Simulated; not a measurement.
# Ga: energy over two strains

A grid of calculations on Ga (Cmce, No. 64; 4 atoms in the cell), to see where the energy is lowest and how it rises around there.

Method: DFT LDA, scalar-relativistic, plane waves, PAW.

1 further run of the same task is left out (set aside as unsound or not needed).

**Experimental background.**

The phase meant is orthorhombic α-Ga, space group $Cmce$, stable at ambient pressure up to melting near $30\,^\circ\mathrm{C}$. All values come from reference works and serve as general checks, not fine tests.

The density of the solid is given as $5.91\ \mathrm{g\,cm^{-3}}$ [9], and the specific gravity at $20\,^\circ\mathrm{C}$ as $5.91$ [10]. The compressibility, $20\times10^{-13}\ \mathrm{cm^2\,dyn^{-1}}$ [11], corresponds to a bulk modulus of $50$ GPa, somewhat below the usual value of about $57$ GPa.

The cohesive energy is $64.8\ \mathrm{kcal\,mol^{-1}}$ [6]. The atomization enthalpy at $298.15$ K, $273.6\ \mathrm{kJ\,mol^{-1}}$ [5], is higher by between $2$ and $3\ \mathrm{kJ\,mol^{-1}}$ and includes thermal terms. The enthalpy of fusion, $80.12\ \mathrm{kJ\,kg^{-1}}$ [8], tests a model of the liquid as much as one of the crystal.

The Debye temperature is $325$ K [3]. The electronic specific heat coefficient is $0.60$ [3] or, for the normal state, $0.596\ \mathrm{mJ\,mol^{-1}\,K^{-2}}$ [7], the same within rounding. The superconducting transition is put at $1.08$ K [2], $1.083$ K [3] and $1.091$ K [4]; other forms of gallium, such as β-Ga and amorphous films, have transitions several kelvin higher.

Nuclear quadrupole resonance at $4.2$ K gives a $^{69}\mathrm{Ga}$ frequency of $11.3122$ MHz [1], a coupling $e^2Qq$ of $22.5$ MHz [1] and an asymmetry parameter of $17.9\,\%$ [1]. For spin $3/2$ the frequency follows from the other two, so these are not three independent tests. A computed field gradient must first be converted with the nuclear quadrupole moment, and only its magnitude compared.

The Ga $3d$ binding energy from X-ray photoemission is $18.5$ eV [12], on an older energy calibration. It is an electron removal energy, which a Kohn–Sham eigenvalue does not strictly represent.

Relative to a static calculation, zero-point motion lowers the cohesive energy by roughly $3\ \mathrm{kJ\,mol^{-1}}$, thermal expansion lowers the room-temperature density by roughly $1\,\%$, and electron–phonon coupling raises the electronic specific heat above its band value.

Sources

[1] a printed reference work, on nuclear quadrupole resonance data for metal compounds
[2] a printed reference work, on disorder dependence of superconducting transition temperatures
[3] a printed reference work, on magnetic transitions and superconducting properties of elements
[4] a printed reference work, on superconducting critical temperatures of elements and compounds
[5] a printed reference work, on atomization energies and heats of formation in teaching
[6] a printed reference work, on crystal bonding, cohesive energies and elasticity of elements
[7] a printed reference work, on thermodynamics and critical parameters of elemental superconductors
[8] a printed reference work, on heat storage materials for electronics cooling
[9] a printed reference work, on physical properties of inorganic compounds, iron to mercury
[10] a printed reference work, on cast iron grades and physical properties of metals
[11] a printed reference work, on pseudopotential theory of cohesion in simple metals
[12] a printed reference work, on photoelectron spectroscopy chemical shifts of metals and oxides

The runs below aren't set against these values.

## Step 1: Starting point

It takes space group Cmce (No. 64, orthorhombic). Conventional cell: a = 4.511 Å, b = 7.645 Å, c = 4.517 Å, α = 90.00°, β = 90.00°, γ = 90.00°. Ga (site symmetry m) is surrounded by 7 Ga at 2.44 to 2.79 Å.

Coordinates:

```cif
data_structure
_symmetry_space_group_name_H-M 'Cmce'
_symmetry_Int_Tables_number 64
_cell_length_a 4.5107
_cell_length_b 7.6448
_cell_length_c 4.5167
_cell_angle_alpha 90.000
_cell_angle_beta 90.000
_cell_angle_gamma 90.000
_cell_volume 155.75
loop_
_atom_site_label
_atom_site_type_symbol
_atom_site_symmetry_multiplicity
_atom_site_Wyckoff_symbol
_atom_site_fract_x
_atom_site_fract_y
_atom_site_fract_z
_atom_site_occupancy
Ga1 Ga 8 f 0.50000 0.34750 0.07850 1
```

Source of the structure: the Crystallography Open Database.

## Step 2: Probe: one point at the start

Contents of input.yaml:

```yaml
crystal:
  lattice:
    - [2.25535, -3.8224, 0.0]
    - [2.25535, 3.8224, 0.0]
    - [0.0, 0.0, 4.5167]
  atoms:
    - { symbol: Ga, position: [0.1525, 0.8475, 0.0785] }
    - { symbol: Ga, position: [0.6525, 0.3475, 0.4215] }
    - { symbol: Ga, position: [0.8475, 0.1525, 0.9215] }
    - { symbol: Ga, position: [0.3475, 0.6525, 0.5785] }
basis:
  ecutwfc: 420
kpoints:
  mp_grid: { grid: [6, 6, 4] }
hamiltonian:
  xc: lda
  pseudopotentials: { kind: paw }
scf:
  occupations: { method: gaussian, width: 0.1 }
output:
  forces: true
  stress: true
  eigenvalues: true
```

Launch:

```bash
dft run input.yaml --threads 4 --pin off --max-ram 8192MiB --backend cpu --events-out ev --progress --plain --runs-dir out
```

The log of the run (excerpt; [...] marks lines left out):

```text
[...]
SCF converged after 7 iterations
Free energy (F): -14827.900811 eV
[...]
E sigma→0 (E₀):  -14827.898709 eV
Entropy (-TS):   -0.004204 eV (-1.051 meV/atom)
Fermi energy:    8.777506 eV
[...]
--- Forces (eV/Å), atoms counted from 1 ---
  atom   1  Ga     0.00000000    -0.44490936     0.12200823
  atom   2  Ga     0.00000000    -0.44490936    -0.12200823
  atom   3  Ga     0.00000000     0.44490936    -0.12200823
  atom   4  Ga     0.00000000     0.44490936     0.12200823
[...]
--- Stress (GPa, compression-positive) ---
       -4.043646       0.000000       0.000000
        0.000000      -2.060573       0.000000
        0.000000       0.000000      -3.686433
  P = ⅓ Tr σ = -3.2636 GPa (-32.636 kbar)
--- Band table (eV; the first three rows and the last of 39) ---
[...]
```

Wall time 3.1 s (4 threads of Arm Neoverse N1, shared host); peak memory 0.39 GiB.

From the probe: pressure -3.3 GPa, largest force 0.46 eV/Å, gap on this mesh none (metal). By this gap the next run takes a mesh of 12×12×10.

(Part 1 of 3 ends here.)
